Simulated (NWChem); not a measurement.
# HNO2 (SMILES O=NO): PBE0/def2-TZVP

Aim: the vertical singlet–triplet gap of HNO2 at PBE0/def2-TZVP, from 2 runs. 

The results are computed with NWChem 7.3.0.

5 further runs of the same task are left out: 5 set aside as unsound or not needed.

**What is known from experiment.**

Nitrous acid has planar trans and cis conformers, which need separate calculations. For the ideal gas at 0 K, a reference work gives formation enthalpies from the elements of $-17.37 \pm 0.32$ kcal/mol (trans) and $-16.85 \pm 0.32$ kcal/mol (cis) [1]. Another compilation gives $-78.66$ and $-76.57$ kJ/mol, respectively, for the gas [2]; these fit room temperature rather than 0 K, since the thermal shift makes the formation enthalpy more negative by roughly 6 kJ/mol. Both place trans lower, by $0.52$ kcal/mol [1] and $2.09$ kJ/mol [2]. Zero-point energy makes the 0 K formation enthalpies less negative than static reaction energies, by roughly 5 kcal/mol. The total dipole moment of the gas-phase cis conformer is compiled as $1.423$ D [4].

Infrared spectra were taken at 11 K in solid argon, on material sublimed from electron-irradiated ice and redeposited with the argon; both conformers were identified by comparison with literature band positions [3]. The trans lines include the O–H stretch at $3568.4$ cm$^{-1}$, the N=O stretch at $1688.1$ cm$^{-1}$ and, as the lower member of a close pair, the N–O–H bend at $1263.8$ cm$^{-1}$ [3]. For cis, the N=O stretch lies at $1632.8$ cm$^{-1}$ and the N–O stretch at $850.2$ cm$^{-1}$ [3]. These are anharmonic fundamentals of a molecule held in a matrix. A harmonic calculation should place the O–H stretch higher, by roughly 200 cm$^{-1}$, mostly through anharmonicity, with a smaller contribution from the lowering of this mode by argon.

Sources

[1] a printed reference work, on enthalpies of formation of small gas molecules
[2] a printed reference work, on thermochemical data and chemical exergy of inorganic compounds
[3] "VIZSLA -- Versatile Ice Zigzag Sublimation Setup for Laboratory Astrochemistry" (2021, arXiv:2107.00445)
[4] a printed reference work, on electric dipole moments of small molecules

The runs below aren't set against these values.

## (1) The system as given

The species is HNO2 (4 atoms), meant as a singlet with charge 0. SMILES: `O=NO`. The shape is that of a PBE0-D4/def2-TZVP optimisation.

Bond lengths: O1–N2 1.162 Å, N2–O3 1.397 Å, O3–H4 0.967 Å. Angles: O1–N2–O3 111.2°, N2–O3–H4 102.9°.

## (2) Energy and forces at PBE0/def2-TZVP

The input, sp.nw:

```
start sp
title "nitrous acid"
memory 2200 mb

geometry units angstroms noautosym nocenter noautoz
   O      0.413650     0.047230     1.437260
   N      0.320150    -0.419400     0.377370
   O     -0.362650     0.434660    -0.492650
   H     -0.371140    -0.062490    -1.321980
end

basis spherical bse
   * library def2-TZVP
end

dft
   xc pbe0
   grid fine
   convergence energy 1e-08
   maxiter 100
   mulliken
   print medium
end

task dft gradient
```

The run is started by

```console
$ nwchem sp.nw > sp.out
```

Output:

```text
[...]
          Wavefunction type:  closed shell.
          No. of atoms     :     4
          No. of electrons :    24
[...]
          Charge           :     0
          Spin multiplicity:     1
[...]
          AO basis - number of functions:    99
[...]
              XC Information
              --------------
                         PBE0 Method XC Functional
                     Hartree-Fock (Exact) Exchange  0.250
          PerdewBurkeErnzerhof Exchange Functional  0.750
            Perdew 1991 LDA Correlation Functional  1.000 local
           PerdewBurkeErnz. Correlation Functional  1.000 non-local
[...]
 d= 0,ls=0.0,diis     1   -205.4642442639 -2.76D+02  9.73D-03  1.29D+00     2.3
[...]
 d= 0,ls=0.0,diis    11   -205.5772175531 -1.17D-09  3.39D-07  5.42D-09    21.2
         Total DFT energy =     -205.577217553100
      One electron energy =     -421.157508060910
           Coulomb energy =      169.156557168846
    Exchange-Corr. energy =      -24.130138877488
 Nuclear repulsion energy =       70.553872216452
[...]
      Total Density - Mulliken Population Analysis
     ---------------------------------------------
    Atom       Charge   Shell Charges
 -----------   ------   -------------------------------------------------------
    1 O    8     8.18   0.79  1.18  0.61  0.97  0.32  1.86  1.79  0.62  0.01  0.04  0.00
    2 N    7     6.87   0.82  1.15  0.64  0.82  0.39  1.35  1.24  0.30  0.02  0.12  0.01
    3 O    8     8.27   0.79  1.18  0.60  0.95  0.27  1.85  1.87  0.72  0.00  0.03  0.00
    4 H    1     0.68   0.26  0.33  0.05  0.05
[...]
  wavefunction    = closed shell
                         DFT ENERGY GRADIENTS
    atom               coordinates                        gradient
                 x          y          z           x          y          z
   1 O       0.781685   0.089252   2.716028   -0.000010   0.000015  -0.000007
   2 N       0.604996  -0.792551   0.713126   -0.000000  -0.000015  -0.000026
   3 O      -0.685309   0.821388  -0.930974    0.000005  -0.000005   0.000008
   4 H      -0.701353  -0.118089  -2.498180    0.000005   0.000005   0.000024
[...]
```

Wall time 30 s (1 thread of AMD EPYC 7R43 (Zen 3), shared host); peak memory 0.12 GiB.

## (3) The triplet: a single-point energy at UPBE0/def2-TZVP

The input, struct.nw:

```
start struct
title "nitrous acid"
memory stack 880 mb heap 220 mb global 1100 mb
charge 0

geometry noautosym nocenter noautoz
  O      0.413650     0.047230     1.437260
  N      0.320150    -0.419400     0.377370
  O     -0.362650     0.434660    -0.492650
  H     -0.371140    -0.062490    -1.321980
end

basis "ao basis" spherical bse
  O library def2-TZVP
  N library def2-TZVP
  H library def2-TZVP
end

dft
  xc pbe0
  mult 3
  grid fine
  convergence energy 1e-08
  iterations 100
  mulliken
end

task dft
```

The run is started by

```console
$ nwchem struct.nw > struct.out
```

Output:

```text
[...]
          Wavefunction type:  spin polarized.
          No. of atoms     :     4
          No. of electrons :    24
[...]
          Charge           :     0
          Spin multiplicity:     3
[...]
          AO basis - number of functions:    99
[...]
              XC Information
              --------------
                         PBE0 Method XC Functional
                     Hartree-Fock (Exact) Exchange  0.250
          PerdewBurkeErnzerhof Exchange Functional  0.750
            Perdew 1991 LDA Correlation Functional  1.000 local
           PerdewBurkeErnz. Correlation Functional  1.000 non-local
[...]
 d= 0,ls=0.0,diis     1   -205.4015555170 -2.76D+02  4.80D-03  2.66D-01     2.9
[...]
 d= 0,ls=0.0,diis    13   -205.4894835664 -6.08D-10  1.19D-07  1.09D-09    29.9
[...]
         Total DFT energy =     -205.489483566421
      One electron energy =     -421.202151159091
           Coulomb energy =      169.344137868328
    Exchange-Corr. energy =      -24.185342492110
 Nuclear repulsion energy =       70.553872216452
[...]
      Total Density - Mulliken Population Analysis
     ---------------------------------------------
    Atom       Charge   Shell Charges
 -----------   ------   -------------------------------------------------------
    1 O    8     8.15   0.79  1.18  0.61  0.98  0.32  1.85  1.76  0.60  0.01  0.05  0.00
    2 N    7     6.90   0.82  1.15  0.58  0.77  0.29  1.46  1.33  0.36  0.02  0.11  0.01
    3 O    8     8.28   0.79  1.18  0.60  0.95  0.29  1.85  1.86  0.72  0.00  0.04  0.00
    4 H    1     0.67   0.26  0.33  0.03  0.05
[...]
      <S2> =      2.0099 (Exact =     2.0000)
[...]
```

It took 31 s on 1 thread of AMD EPYC 7R43 (Zen 3), shared host; peak memory 0.11 GiB.

## (4) Outcome

Level: PBE0/def2-TZVP.

```
                                        quantity          value
                           singlet: total energy  -205.57722 Eh
                          singlet: dipole moment         2.20 D
                            singlet: HOMO energy       -8.11 eV
                            singlet: LUMO energy       -2.08 eV
                          singlet: HOMO–LUMO gap        6.03 eV
               singlet: largest force on an atom     0.002 eV/Å
                           triplet: total energy  -205.48948 Eh
                          triplet: dipole moment         2.33 D
     triplet: HOMO energy (highest over α and β)       -5.57 eV
      triplet: LUMO energy (lowest over α and β)       -4.35 eV
                                   triplet: ⟨S²⟩          2.010
vertical energy of the triplet above the singlet       2.387 eV
```

**Reading.** At this shape the triplet lies 2.39 eV (55 kcal/mol) above the singlet. Mulliken charges (triplet) run from -0.28 on O3 to +0.33 on H4; they depend strongly on the basis.
